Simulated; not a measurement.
# NClO₂: shape, modes and thermochemistry

Aim: relax NClO₂ from a cheap starting geometry, then compute its harmonic vibrations to see whether it is a minimum and to get the zero-point energy and entropy, and look at its orbitals and charge.

Computed with an electronic-structure code, Gaussian basis. Level: RKS PBE0-D4/def2-TZVP.

Levels to be run: relaxation at PBE0-D4/def2-TZVP; harmonic vibrations at the same level; a single point in def2-TZVPP for the fields.

**The experiment to reproduce.**

The species is the free planar molecule with chlorine bound to nitrogen, not its isomer chlorine nitrite, ClONO. All values below are compiled in reference works.

The standard gas-phase enthalpy of formation from the elements is given as 12.6 kJ/mol [1], and evaluated data give 12.5 kJ/mol at 298 K [2]. At 0 K the listed values are 18.0 kJ/mol [2] and 4.20 ± 0.4 kcal/mol [3]; the second is about 18 kJ/mol, so the two agree within the stated uncertainty. The 0 K values are the simpler target for a calculation, but they include zero-point energy, which raises the formation enthalpy by roughly 13 kJ/mol over a purely electronic reaction energy. That correction is nearly as large as the quantity itself and cannot be omitted.

The total dipole moment is 0.53 ± 0.02 D, from gas-phase measurement [4]. It is small, and tests the magnitude of the calculated moment but not its direction.

The first ionisation energy is 11.84 eV, marked as less certain [5], and serves only as a coarse check.

The compiled geometry has N–O 1.24 ± 0.01 Å, N–Cl 1.79 ± 0.02 Å and an O–N–O angle of 126 ± 2° [6]. These are old values; the usual modern ones are about 1.20 Å, 1.84 Å and 131°. The differences exceed the stated uncertainties, so the older geometry is unsuitable for judging a calculated structure.

Sources

[1] a printed reference work, on thermochemical data of elements and inorganic compounds
[2] a printed reference work, on atmospheric reaction rates and gas-phase formation enthalpies
[3] a printed reference work, on enthalpies of formation of small gas molecules
[4] a printed reference work, on gas-phase electric dipole moments of inorganic molecules
[5] a printed reference work, on gas-phase ionization energies and ion thermochemistry of chlorine compounds
[6] a printed reference work, on bond lengths and angles of inorganic molecules

Compared below:

From a printed reference work, data compilation, for the gas of ClNO2: dipole moment 0.53 D.

The results are compared with them further down.

## (1) Where the work starts

SMILES `O=[N+]([O-])Cl`, 4 atoms, charge 0, spin multiplicity 1.

Atoms are counted from 1 here; the program's logs count them from 0.

Bond lengths: O1–N2 1.164 Å, N2–O3 1.164 Å, N2–Cl4 1.894 Å. Angles: O1–N2–O3 134.5°, O1–N2–Cl4 112.8°, O3–N2–Cl4 112.8°.

Geometry (Å):

```xyz
4
charge 0, multiplicity 1
O    -0.32307   -0.89817   -0.85344
N    -0.19974    0.01793   -0.14672
O    -0.80183    0.99791    0.03042
Cl    1.32464   -0.11767    0.96975
```

The start is a GFN2-xTB geometry.

## (2) Optimising with PBE0-D4/def2-TZVP

Input file in.yaml:

```yaml
crystal:
  periodic: [false, false, false]
  atoms:
    - {symbol: O, position_ang: [-0.323070, -0.898170, -0.853440]}
    - {symbol: N, position_ang: [-0.199740, 0.017930, -0.146720]}
    - {symbol: O, position_ang: [-0.801830, 0.997910, 0.030420]}
    - {symbol: Cl, position_ang: [1.324640, -0.117670, 0.969750]}
basis:
  gaussian: {orbitals: def2-TZVP}
hamiltonian: {xc: pbe0, dispersion: d4}
relax: {f_tol: 0.005, max_steps: 150}
```

Command:

```sh
> dft run in.yaml --threads 2 --pin off --events-out ev --progress --plain --max-ram 32768MiB --backend cpu
```

Output, shortened:

```text
Functional definition: PBE0
  name "PBE0"
  cite "Adamo & Barone, J. Chem. Phys. 110, 6158 (1999) doi:10.1063/1.478522"
  cite "Perdew, Burke & Ernzerhof, Phys. Rev. Lett. 77, 3865 (1996) doi:10.1103/PhysRevLett.77.3865"
  parent pbe
[...]
725 factors; their error is unknown
[...]
mean field -18095.82718018 eV, -665.0093830794 hartree, gradient 5.4e-5 eV, S^2 0.000000; 0 other end points of the search recorded, 0 dependent functions left out
[...]
reference -18095.82719817 eV, -665.0093837406 hartree; 20, 20 occupied and 110, 110 virtual orbitals, 725 factors
relax step   1: F+E_penalty+E_count = -18095.88449639 eV  Δ(F+E_penalty+E_count) = +0.000e0 eV  max|allowed force component| = 1.109e0 eV/Å  Δτ_max = 0.0000 Å  (28 SCF iters, accepted)
[...]
relax step   5: F+E_penalty+E_count = -18095.91125049 eV  Δ(F+E_penalty+E_count) = -1.366e-4 eV  max|allowed force component| = 2.386e-2 eV/Å  Δτ_max = 0.0026 Å  (34 SCF iters, accepted)
[...]
relax step   6: F+E_penalty+E_count = -18095.91129660 eV  Δ(F+E_penalty+E_count) = -4.612e-5 eV  max|allowed force component| = 8.452e-4 eV/Å  Δτ_max = 0.0011 Å  (34 SCF iters, accepted)
725 factors; their error is unknown
[...]
mean field -18095.85389801 eV, -665.0103649414 hartree, gradient 1.7e-5 eV, S^2 0.000000; 1 other end points of the search recorded, 0 dependent functions left out
[...]
reference -18095.85391602 eV, -665.0103656033 hartree; 20, 20 occupied and 110, 110 virtual orbitals, 725 factors
Total energy: -18095.91131461 eV, -665.0124749628 hartree
Atom 0 at    -0.323098    -0.902863    -0.857348 Å, force     0.000066     0.000765     0.000435 eV/Å
Atom 1 at    -0.179378     0.015987    -0.131439 Å, force    -0.000845    -0.000124    -0.000432 eV/Å
Atom 2 at    -0.804348     1.003316     0.031267 Å, force     0.000339    -0.000605    -0.000262 eV/Å
Atom 3 at     1.306824    -0.116439     0.957531 Å, force     0.000440    -0.000036     0.000259 eV/Å
Dipole moment:     0.073276    -0.006526     0.053688 e Å
```

Wall time 14 s (2 threads of AMD EPYC 7R13, shared host).

Relaxation path: (the energy doesn't fall at every step)

```csv
step,energy from step 1 (eV),largest force component (eV/Å)
1,0.0000,1.1086
2,-0.0159,0.7041
3,-0.0032,0.6725
4,-0.0266,0.0710
5,-0.0268,0.0239
6,-0.0268,0.0008
```

Close pairs (by a distance rule), those that changed most:

```csv
bond,before (Å),after (Å),change (Å)
N2–Cl4,1.894,1.847,-0.047
O1–N2,1.164,1.180,+0.016
N2–O3,1.164,1.180,+0.016
```

Mulliken charges at the end point, from the run's report:

```csv
atom,value (e)
O1,-0.20
N2,0.46
O3,-0.20
Cl4,-0.07
```

## (3) Force constants and modes

Input file in.yaml:

```yaml
crystal:
  periodic: [false, false, false]
  atoms:
    - {symbol: O, position_ang: [-0.323098, -0.902863, -0.857348]}
    - {symbol: N, position_ang: [-0.179378, 0.015987, -0.131439]}
    - {symbol: O, position_ang: [-0.804348, 1.003316, 0.031267]}
    - {symbol: Cl, position_ang: [1.306824, -0.116439, 0.957531]}
basis:
  gaussian: {orbitals: def2-TZVP}
hamiltonian: {xc: pbe0, dispersion: d4}
phonons: {temperatures: {t_min: 298.15, t_max: 900, t_step: 200}}
```

The command is unchanged.

Output, shortened:

```text
Functional definition: PBE0
  name "PBE0"
  cite "Adamo & Barone, J. Chem. Phys. 110, 6158 (1999) doi:10.1063/1.478522"
  cite "Perdew, Burke & Ernzerhof, Phys. Rev. Lett. 77, 3865 (1996) doi:10.1103/PhysRevLett.77.3865"
  parent pbe
[...]
725 factors; their error is unknown
[...]
mean field -18095.85389801 eV, -665.0103649414 hartree, gradient 2.0e-5 eV, S^2 0.000000; 0 other end points of the search recorded, 0 dependent functions left out
[...]
reference -18095.85391602 eV, -665.0103656033 hartree; 20, 20 occupied and 110, 110 virtual orbitals, 725 factors
[...]
725 factors; their error is unknown
mean field -18095.85386410 eV, -665.0103636955 hartree, gradient 1.7e-6 eV, S^2 0.000000; 0 other end points of the search recorded, 0 dependent functions left out
[...]
reference -18095.85388211 eV, -665.0103643573 hartree; 20, 20 occupied and 110, 110 virtual orbitals, 725 factors
[...]
reference -18095.85390358 eV, -665.0103651462 hartree; 20, 20 occupied and 110, 110 virtual orbitals, 725 factors
[...]
725 factors; their error is unknown
mean field -18095.85387104 eV, -665.0103639503 hartree, gradient 1.9e-6 eV, S^2 0.000000; 0 other end points of the search recorded, 0 dependent functions left out
[...]
reference -18095.85388905 eV, -665.0103646121 hartree; 20, 20 occupied and 110, 110 virtual orbitals, 725 factors
Total energy: -18095.91131461 eV, -665.0124749628 hartree
Atom 0 at    -0.323098    -0.902863    -0.857348 Å, force     0.000039     0.000702     0.000371 eV/Å
Atom 1 at    -0.179378     0.015987    -0.131439 Å, force    -0.000855    -0.000038    -0.000382 eV/Å
Atom 2 at    -0.804348     1.003316     0.031267 Å, force     0.000380    -0.000649    -0.000259 eV/Å
Atom 3 at     1.306824    -0.116439     0.957531 Å, force     0.000437    -0.000015     0.000270 eV/Å
Dipole moment:     0.073276    -0.006527     0.053687 e Å
Vibrations: 402.50 429.40 703.63 829.39 1388.51 1829.43 cm⁻¹, zero-point energy 0.346093 eV
```

Run time: 19 s. Hardware: 2 threads of AMD EPYC 7R13, shared host.

Motions are named by where the mode's potential energy lies. Wavenumbers, unscaled:

```csv
mode,cm⁻¹,motion
1,402,N–Cl stretch
2,429,bend
3,704,out-of-plane bend
4,829,bend
5,1389,N–O stretch
6,1829,N–O stretch
```

From these modes and the moments of inertia (298.15 K, 1 bar, symmetry number 2):

```csv
term,value
zero-point energy,33.4 kJ/mol
H(298) − E,45.4 kJ/mol
"entropy, translation",163.7 J/(mol K)
"entropy, rotation",97.2 J/(mol K)
"entropy, vibration",9.7 J/(mol K)
"entropy, total",270.7 J/(mol K)
```

## (4) Orbitals, density and potential

in.yaml: that of step 3 with these lines changed.

```diff
@@ -8,4 +8,4 @@
 basis:
-  gaussian: {orbitals: def2-TZVP}
+  gaussian: {orbitals: def2-TZVPP}
 hamiltonian: {xc: pbe0, dispersion: d4}
-phonons: {temperatures: {t_min: 298.15, t_max: 900, t_step: 200}}
+output: {orbitals: {seedname: orbitals}}
```

Same command.

Output:

```text
Functional definition: PBE0
  name "PBE0"
  cite "Adamo & Barone, J. Chem. Phys. 110, 6158 (1999) doi:10.1063/1.478522"
  cite "Perdew, Burke & Ernzerhof, Phys. Rev. Lett. 77, 3865 (1996) doi:10.1103/PhysRevLett.77.3865"
  parent pbe
  parameter a = 0.25
  parameter kappa = 0.804
  parameter beta = 0.06672455060314922
  exchange = (1 - a)*pbe_x(kappa = kappa, mu = beta*pi^2/3) + a*exact_x
  correlation = pbe_c(beta = beta)
782 factors; their error is unknown
mean field evaluation 1: about -18092.0602 eV, gradient 5.0e1 eV
mean field evaluation 2: about -18080.4528 eV, gradient 9.8e1 eV
mean field evaluation 4: about -18095.7704 eV, gradient 3.4e0 eV
mean field evaluation 8: about -18095.8549 eV, gradient 2.7e-1 eV
mean field evaluation 16: about -18095.8550 eV, gradient 1.1e-5 eV
mean field -18095.85498751 eV, -665.0104049799 hartree, gradient 1.1e-5 eV, S^2 0.000000; 0 other end points of the search recorded, 0 dependent functions left out
reference -18095.85500553 eV, -665.0104056420 hartree; 20, 20 occupied and 115, 115 virtual orbitals, 782 factors
Total energy: -18095.91240412 eV, -665.0125150015 hartree
```

Run time: 1.3 s. Hardware: 2 threads of AMD EPYC 7R13, shared host.

The fields below are evaluated on a grid from the run's orbitals.

Frontier orbitals at PBE0-D4/def2-TZVPP, with the share of their density that lies nearest to each atom:

```csv
orbital,energy (eV),lies on
HOMO-1,-10.11,Cl4 92 %
HOMO,-9.45,"Cl4 63 %; O1, O3 about 18 % each"
LUMO,-2.82,"Cl4 49 %; N2 31 %; O1, O3 about 10 % each"
```

ELF in a plane through or near 4 of the atoms.

Ten even steps from ' ' (0.00) to '@' (0.91):
```
                                                        
                                                        
                                                        
                          ::----::..                    
            ..::::..    ::**##%%##++--::                
          ::--++++--..  ::##@@@@@@%%**==::              
        ::++##%%@@%%++  ..##@@%%==@@@@%%++::            
        --**%%@@@@@@##  ..++%%++**@@@@%%**--            
      ..==##@@%%****##==--++##%%##%%##++--..            
      ..==####..####--##%%++--::**::..                  
      ..==####--##%%--##%%++====**::..                  
      ..==##@@%%****##==--++##%%%%%%##++--..            
        --**%%@@@@@@##....++%%--..@@@@%%**--            
        ::++##%%@@%%++  ..##@@##++@@@@%%++::            
          ::--++++--..  ::##@@@@@@%%**==::              
            ..::::..    ..**%%%%##++--::                
                          ::----::..                    
                                                        
                                                        
                                                        
```
The map spans 8.4 Å across and 7.4 Å up, centred on the molecule. Atoms in the plane (x, y in Å): O1 (0.7, -1.1), N2 (0.2, 0.0), O3 (0.7, 1.1), Cl4 (-1.6, 0.0).

On the surface of density 0.002 e/bohr³ the electrostatic potential runs from -0.37 V near O1 to 1.61 V near N2.

## (5) Outcome

| quantity | value |
| --- | --- |
| point group | C2v |
| steps | 6 |
| shift from the start (rms) | 0.017 Å |
| total energy | -18095.9113 eV |
| dispersion term | -57 meV |
| dipole moment | 0.44 D |
| lowest, highest wavenumber | 402, 1829 cm⁻¹ |
| zero-point energy | 33.4 kJ/mol |
| entropy at 298.15 K | 270.7 J/(mol K) |
| HOMO, LUMO | -9.45, -2.82 eV |

**Reading.** The atoms moved 0.017 Å (rms) from the start; the bond that changed most is N2–Cl4, from 1.894 to 1.847 Å. No mode is imaginary: a true minimum at this level. The stiffest mode, 1829 cm⁻¹, is an N–O stretch. Harmonic hybrid wavenumbers usually lie a few per cent above measured fundamentals. The largest Mulliken charge, +0.46 e, sits on N2. The HOMO lies mostly on Cl4 63 %; O1, O3 about 18 % each and the LUMO on Cl4 49 %; N2 31 %.

Measured value: 0.53 D (a printed reference work, data compilation); the calculated dipole, 0.44 D, differs by -0.09 D.
